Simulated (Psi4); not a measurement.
**UPBE/cc-pwCVQZ (density fitting, sweep point 8) run of HO2 (hydroperoxy)**

Aim: the vertical ionisation energy of HO2 (hydroperoxy) at UPBE/cc-pwCVQZ (density fitting, sweep point 8), from 2 runs. The job is set up through a Python script.

The results are computed with Psi4 1.11.

2 further runs of the same task are left out: 2 that didn't finish.

**Experimental background.**

Laser magnetic resonance on the gaseous radical gives the rotational constants. An early determination, taken from a reference work, has A = 20.358 ± 0.003 cm⁻¹, B = 1.1179 ± 0.0008 cm⁻¹ and C = 1.0567 ± 0.0005 cm⁻¹ [3].

Matrix-isolation spectroscopy gives the vibrational fundamentals. A reference work lists the O–H stretch at 3414 cm⁻¹, the bend at 1389 cm⁻¹ and the O–O stretch at 1101 cm⁻¹ [8]. Infrared spectra of carbon-doped solid argon at 10 K, irradiated with vacuum-ultraviolet light, show a band at 1388.5 cm⁻¹ that is assigned to HOO and labelled ν₁ [7]. Its position is that of the bend, usually numbered ν₂. The O–H stretch needs the most care in a comparison: a harmonic calculation on the free molecule should lie higher by roughly 250 cm⁻¹, mostly through anharmonicity, with a matrix shift of some 20 cm⁻¹ included.

Electron spectroscopy of the gas gives a vertical ionisation energy of 11.5 eV for the outermost valence shell [1]. Another reference work gives a first ionisation energy of 11.35 ± 0.01 eV [2]. The lower figure is what would be expected of an adiabatic threshold, so the two need not conflict.

Thermochemical compilations give the enthalpy of formation of the gas from the elements. One evaluation has 15.2 kJ/mol at 0 K and 12.3 kJ/mol at 298 K [4]. An older 298 K value of 13.8 ± 3.3 kJ/mol [6] agrees with the latter within its uncertainty, whereas another old value, 22.2 ± 8 kJ/mol [5], is too high. Zero-point motion raises the 0 K enthalpy by roughly 15 kJ/mol over a purely electronic reaction energy, because the radical holds more zero-point energy than the H₂ and O₂ from which it is formed.

Sources

[1] a printed reference work, on molecular photoionization in astrophysics and aeronomy
[2] a printed reference work, on ionisation energies of gas-phase atoms and small molecules
[3] a printed reference work, on laser magnetic resonance spectra of gaseous free radicals
[4] a printed reference work, on gas-phase enthalpies of formation of atmospheric species
[5] a printed reference work, on heats of formation of free radicals
[6] a printed reference work, on standard thermodynamic properties of minerals and gases
[7] "Laboratory experiments on the low temperature formation of carbonaceous grains in the ISM" (2017, arXiv:1710.08445)
[8] a printed reference work, on vibrational frequencies of small inorganic molecules

This is context; the session makes no direct comparison.

## Step 1: The system as given

HO2: 3 atoms, total charge 0, spin state doublet. As SMILES, `[O]O`. The coordinates come from a PBE0-D4/def2-TZVP relaxation.

Bond lengths: O1–O2 1.309 Å, O2–H3 0.975 Å. Angles: O1–O2–H3 105.8°.

## Step 2: A single-point energy at UPBE/cc-pwCVQZ (density fitting, sweep point 8)

Input file run.py:

```python
import psi4

psi4.set_memory('1600 MB')
psi4.set_num_threads(1)
psi4.core.set_output_file('ho2.out', False)

geom = psi4.geometry("""
0 2
O     -0.355150     0.941950    -0.088650
O     -0.244540    -0.359400    -0.172440
H      0.599690    -0.582550     0.261090
symmetry c1
""")

options = {'basis': 'cc-pwCVQZ', 'reference': 'uks', 'puream': True, 'scf_type': 'df', 'dft_radial_points': 99, 'dft_spherical_points': 590, 'maxiter': 100}
psi4.set_options(options)

result, w = psi4.energy("pbe", molecule=geom, return_wfn=True)
print(f'total energy {result:.8f} hartree = {result * 27.211386:.5f} eV')
```

The run is started by

```
$ python run.py
```

ho2.out:

```text
[...]
  Running in c1 symmetry.
[...]
  Nuclear repulsion =   32.530556905833272
[...]
  Multiplicity = 2
[...]
  Nalpha       = 9
  Nbeta        = 8
[...]
    Number of basis functions: 198
[...]
   @DF-UKS iter   1:  -150.76476845126393   -2.41080e-01   2.30113e-03 ADIIS/DIIS
[...]
   @DF-UKS iter   8:  -150.83625952297939   -2.51229e-08   5.43138e-07 DIIS
[...]
   @S^2 Observed:                7.520887247E-01
[...]
    Orbital Energies [Eh]
    ---------------------
    Alpha Occupied:
       1A    -18.879062     2A    -18.823415     3A     -1.119192
       4A     -0.791618     5A     -0.514769     6A     -0.439560
       7A     -0.434693     8A     -0.243266     9A     -0.237785
    Alpha Virtual:
      10A     -0.018504    11A      0.057011    12A      0.249337
      13A      0.299963    14A      0.312906    15A      0.331886
      16A      0.385911    17A      0.433688    18A      0.435726
      19A      0.475905    20A      0.537445    21A      0.584785
      22A      0.755749    23A      0.867915    24A      0.902796
      25A      0.966409    26A      1.031718    27A      1.092479
[...]
  @DF-UKS Final Energy:  -150.83625952297939
   => Energetics <=
    Nuclear Repulsion Energy =             32.5305569058332722
    One-Electron Energy =                -271.8343881144204488
    Two-Electron Energy =                 105.7546014613112391
    DFT Exchange-Correlation Energy =     -17.2870297757034450
    Empirical Dispersion Energy =           0.0000000000000000
    VV10 Nonlocal Energy =                  0.0000000000000000
    Total Energy =                       -150.8362595229793897
[...]
 Multipole Moments:
 ------------------------------------------------------------------------------------
     Multipole            Electronic (a.u.)      Nuclear  (a.u.)        Total (a.u.)
 ------------------------------------------------------------------------------------
 L = 1.  Multiply by 2.5417464519 to convert [e a0] to [Debye]
 Dipole X            :         -0.2163373            0.8880226            0.6716852
 Dipole Y            :          0.2217222           -0.7976444           -0.5759223
 Dipole Z            :         -0.0000000           -0.0000000           -0.0000000
 Magnitude           :                                                    0.8847867
[...]
```

The script printed:

```text
total energy -150.83625952 hartree = -4104.46368 eV
```

It took 19 s on 1 thread of Intel Xeon at 2.70GHz, shared host; peak memory 0.98 GiB.

## Step 3: The singlet cation

Input file calc.py:

```python
import psi4

psi4.set_memory('1600 MB')
psi4.set_num_threads(1)
psi4.core.set_output_file('ho2.out', False)

mol = psi4.geometry("""
1 1
O     -0.355150     0.941950    -0.088650
O     -0.244540    -0.359400    -0.172440
H      0.599690    -0.582550     0.261090
units angstrom
symmetry c1
""")

psi4.set_options({
    'basis': 'cc-pwCVQZ',
    'puream': True,
    'scf_type': 'df',
    'dft_radial_points': 99,
    'dft_spherical_points': 590,
})

E, wfn = psi4.energy('PBE', return_wfn=True)
print(f'total energy {E:.8f} hartree = {E * 27.211386:.5f} eV')
```

The run is started by

```
$ python calc.py
```

ho2.out:

```text
[...]
  Running in c1 symmetry.
[...]
  Nuclear repulsion =   32.530556905833272
[...]
  Multiplicity = 1
[...]
  Nalpha       = 8
  Nbeta        = 8
[...]
    Number of basis functions: 198
[...]
   @DF-RKS iter   1:  -150.37858523623089    1.45103e-01   1.21923e-03 DIIS/ADIIS
[...]
   @DF-RKS iter   9:  -150.39568009260879   -9.70177e-08   4.13884e-07 DIIS
[...]
    Orbital Energies [Eh]
    ---------------------
    Doubly Occupied:
       1A    -19.343236     2A    -19.308349     3A     -1.540945
       4A     -1.197683     5A     -0.917325     6A     -0.841101
       7A     -0.837771     8A     -0.642214
[...]
  @DF-RKS Final Energy:  -150.39568009260879
   => Energetics <=
    Nuclear Repulsion Energy =             32.5305569058332722
    One-Electron Energy =                -264.5624682943763446
    Two-Electron Energy =                  98.4709893789139983
    DFT Exchange-Correlation Energy =     -16.8347580829796932
    Empirical Dispersion Energy =           0.0000000000000000
    VV10 Nonlocal Energy =                  0.0000000000000000
    Total Energy =                       -150.3956800926087851
[...]
 Multipole Moments:
 ------------------------------------------------------------------------------------
     Multipole            Electronic (a.u.)      Nuclear  (a.u.)        Total (a.u.)
 ------------------------------------------------------------------------------------
 L = 1.  Multiply by 2.5417464519 to convert [e a0] to [Debye]
 Dipole X            :         -0.0874274            0.8880226            0.8005952
 Dipole Y            :          0.2192301           -0.7976444           -0.5784143
 Dipole Z            :         -0.0000001           -0.0000000           -0.0000001
 Magnitude           :                                                    0.9876820
[...]
```

Standard output:

```text
total energy -150.39568009 hartree = -4092.47490 eV
```

Wall time 14 s (1 thread of Intel Xeon at 2.70GHz, shared host); peak memory 0.98 GiB.

## Step 4: Summary of results

At UPBE/cc-pwCVQZ (density fitting, sweep point 8):

```
                                          quantity          value
                         doublet HO2: total energy  -150.83626 Eh
                        doublet HO2: dipole moment         2.25 D
   doublet HO2: HOMO energy (highest over α and β)       -6.06 eV
    doublet HO2: LUMO energy (lowest over α and β)       -4.54 eV
                                 doublet HO2: ⟨S²⟩          0.752
                      singlet cation: total energy  -150.39568 Eh
                       singlet cation: HOMO energy      -17.48 eV
                       singlet cation: LUMO energy      -17.44 eV
                     singlet cation: HOMO–LUMO gap        0.04 eV
vertical ionisation energy (to the singlet cation)      11.989 eV
```

What this shows: The vertical ionisation energy comes to 11.99 eV (1157 kJ/mol). Only the singlet of the ionised species was computed; a triplet could lie lower.
